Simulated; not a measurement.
# Sn: pulling the crystal apart

This session takes Sn and sets out to relax the cell and open the crystal across a (0 0 1) plane.

Method: DFT r2SCAN, scalar-relativistic, plane waves, PAW.

2 further runs of the same task are left out: 1 that didn't finish, 1 set aside as unsound or not needed.

**What was measured.**

Gray tin (α-Sn): measured properties of the diamond-structure phase

In gray tin each atom is bound covalently to four tetrahedral neighbours in the diamond structure (Fd-3m), and reference works give a cubic lattice constant of 6.4892 Å at room temperature [4] and a density of 5.75 g/cm³ [7]. This open structure is the stable one only below the transition to metallic white tin at 286.2 K, so gray tin at room temperature is metastable.

The two phases lie close in energy. Forming gray tin from white tin at the transition has a compiled enthalpy of −2.25 kJ/mol [2]. That figure includes the thermal and zero-point energies of both phases, whose difference is not negligible beside so small a quantity, and it should not be equated with a static energy difference.

The lattice vibrations were measured on a bulk crystal at 90 K by inelastic neutron scattering, and the frequencies are quoted here from a compilation. The optical mode at Γ lies at 6.00 ± 0.06 THz [1]. At X the modes are TA 1.25 ± 0.06, LA/LO 4.67 ± 0.06 and TO 5.51 ± 0.08 THz; at L they are TA 1.00 ± 0.04, LA 4.15 ± 0.04, LO 4.89 ± 0.08 and TO 5.74 ± 0.12 THz [1]. The compiled molar heat capacity at constant pressure is 19.09 J/(mol K) at 100 K [1] and 25.656 J/(mol K) at the transition [2]. A compiled standard entropy of 44.8 J/(mol K) [8] is slightly above the usual value, near 44.

The bonding leaves no gap between filled and empty states: the compiled band gap at 300 K is 0.0 eV [6], as expected of a zero-gap semimetal. The light electron at Γ8 has a density-of-states mass of 0.0236 ± 0.0002 m₀ at 1.3 K [10]. Interband magnetoreflection gives hole masses of 0.195 m₀ at Γ8 and 0.058 m₀ at Γ7 [10]. Infrared reflectance at room temperature gives a high-frequency dielectric constant of 24 [9].

At higher energies, reflectance shows a valence-band splitting of 0.47 eV in the E1 peak [14]. The same compilation places the X4 to X1 transition at 3.5 eV at room temperature [14], but this is an old assignment of the E2 peak, and the number is safer as a peak position than as a level separation at X.

One value comes from a strained film. For 20 nm of α-Sn grown by molecular-beam epitaxy on InSb(100), under about 0.22 % in-plane compression, conversion electron Mössbauer spectroscopy at room temperature gives a ¹¹⁹Sn isomer shift of 2.13 ± 0.01 mm/s relative to SnO₂ [5]. The α-Sn peak dominates the spectra, with a small SnO₂ peak beside it [5].

Some values filed under gray tin belong to white tin and are no test of the diamond structure. Among them are the superconducting critical temperature of 3.722 ± 0.001 K [13], the resistivity of 11.4 × 10⁻⁶ Ω cm at 20 °C [11] and the sublimation enthalpy of 301.2 ± 1.7 kJ/mol at 298.15 K [3]. A linear expansion coefficient of 21.2 × 10⁻⁶ /K at room temperature [12] probably belongs there too, since gray tin expands far less.

Sources

[1] a printed reference work, on heat capacities and phonon frequencies of group IV semiconductors
[2] a printed reference work, on thermodynamic properties of polymorphic elements and minerals
[3] a printed reference work, on standard thermochemical values of elements and compounds
[4] a printed reference work, on crystal structure and properties of common semiconductors
[5] "Structural and electronic properties of the pure and stable elemental 3D topological Dirac semimetal $\alpha$-Sn" (2019, arXiv:1912.01470)
[6] a printed reference work, on band gaps and properties of common semiconductors
[7] a printed reference work, on properties of elemental and III-V semiconductors
[8] a printed reference work, on standard thermodynamic properties of inorganic and organic substances
[9] a printed reference work, on dielectric, optical and structural data of semiconductors
[10] a printed reference work, on effective masses and transport in group IV semiconductors
[11] a printed reference work, on electrical resistivities of metals, alloys and insulators
[12] a printed reference work, on dielectric and thermal expansion data for electronic materials
[13] a printed reference work, on critical temperatures and properties of superconducting elements
[14] a printed reference work, on interband reflectance and modulation spectroscopy of semiconductors

The values used for the comparison:

From “Unusual Valence State in the Antiperovskites Sr3SnO and Sr3PbO Revealed by X-ray Photoelectron Spectroscopy”, 2019, arxiv:1909.12270, for a bulk crystal of Sn: lattice constant a 6.489 Å.

The runs below are set against these values where they give the same quantity.

## (1) The starting structure

The structure is cubic, space group Fd-3m (No. 227). Conventional cell: a = 6.491 Å, b = 6.491 Å, c = 6.491 Å, α = 90.00°, β = 90.00°, γ = 90.00°. Around Sn (site symmetry -43m) lie 4 Sn at 2.81 Å.

Structure file:

```
Sn
1.0
     0.00000    3.24560    3.24560
     3.24560    0.00000    3.24560
     3.24560    3.24560    0.00000
Sn
2
Direct
  0.50000 0.50000 0.50000
  0.75000 0.75000 0.75000
```

The structure comes from the Crystallography Open Database.

## (2) Probe: one point at the start

The input, input.yaml:

```yaml
crystal:
  lattice:
    - [0.0, 3.2456, 3.2456]
    - [3.2456, 0.0, 3.2456]
    - [3.2456, 3.2456, 0.0]
  atoms:
    - { symbol: Sn, position: [0.5, 0.5, 0.5] }
    - { symbol: Sn, position: [0.75, 0.75, 0.75] }
basis:
  ecutwfc: 500
kpoints:
  mp_grid: { grid: [6, 6, 6] }
hamiltonian:
  xc: r2scan
scf:
  occupations: { method: gaussian, width: 0.1 }
output:
  forces: true
  stress: true
  eigenvalues: true
```

On the command line:

```
$ dft run input.yaml --threads 2 --pin off --max-ram 5120MiB --backend cpu --events-out ev --progress --plain --runs-dir out
```

What it wrote, cut to the lines that bear on the results:

```text
[...]
SCF converged after 6 iterations
Free energy (F): -12077.236109 eV
[...]
E sigma→0 (E₀):  -12077.235594 eV
Entropy (-TS):   -0.001029 eV (-0.514 meV/atom)
Fermi energy:    7.782327 eV
[...]
--- Forces (eV/Å), atoms counted from 1 ---
  atom   1  Sn    -0.00000000     0.00000000     0.00000000
  atom   2  Sn    -0.00000000    -0.00000000    -0.00000000
[...]
--- Stress (GPa, compression-positive) ---
        1.677336       0.000000       0.000000
        0.000000       1.677336      -0.000000
       -0.000000       0.000000       1.677336
  P = ⅓ Tr σ = 1.6773 GPa (16.773 kbar)
--- Band table (eV; the first three rows and the last of 16) ---
  k-point 0: bands = ["-14.6999", "-14.6999", "-14.6999", "-14.6363", "-14.6363", "-14.3116", "-14.3116", "-14.3116", "-14.2956", "-14.2956", "-3.3689", "7.3966", "7.7644", "7.7644", "7.7644", "9.9790", "9.9790", "9.9790"]
[...]
```

It took 4.7 s on 2 threads of Intel Xeon at 2.50GHz (Skylake/Cascade Lake), shared host; peak memory 0.54 GiB.

From the probe: pressure 1.7 GPa, largest force 0.00 eV/Å, gap on this mesh none (metal). By this gap the next run takes a mesh of 12×12×12.

(Part 1 of 3 ends here.)
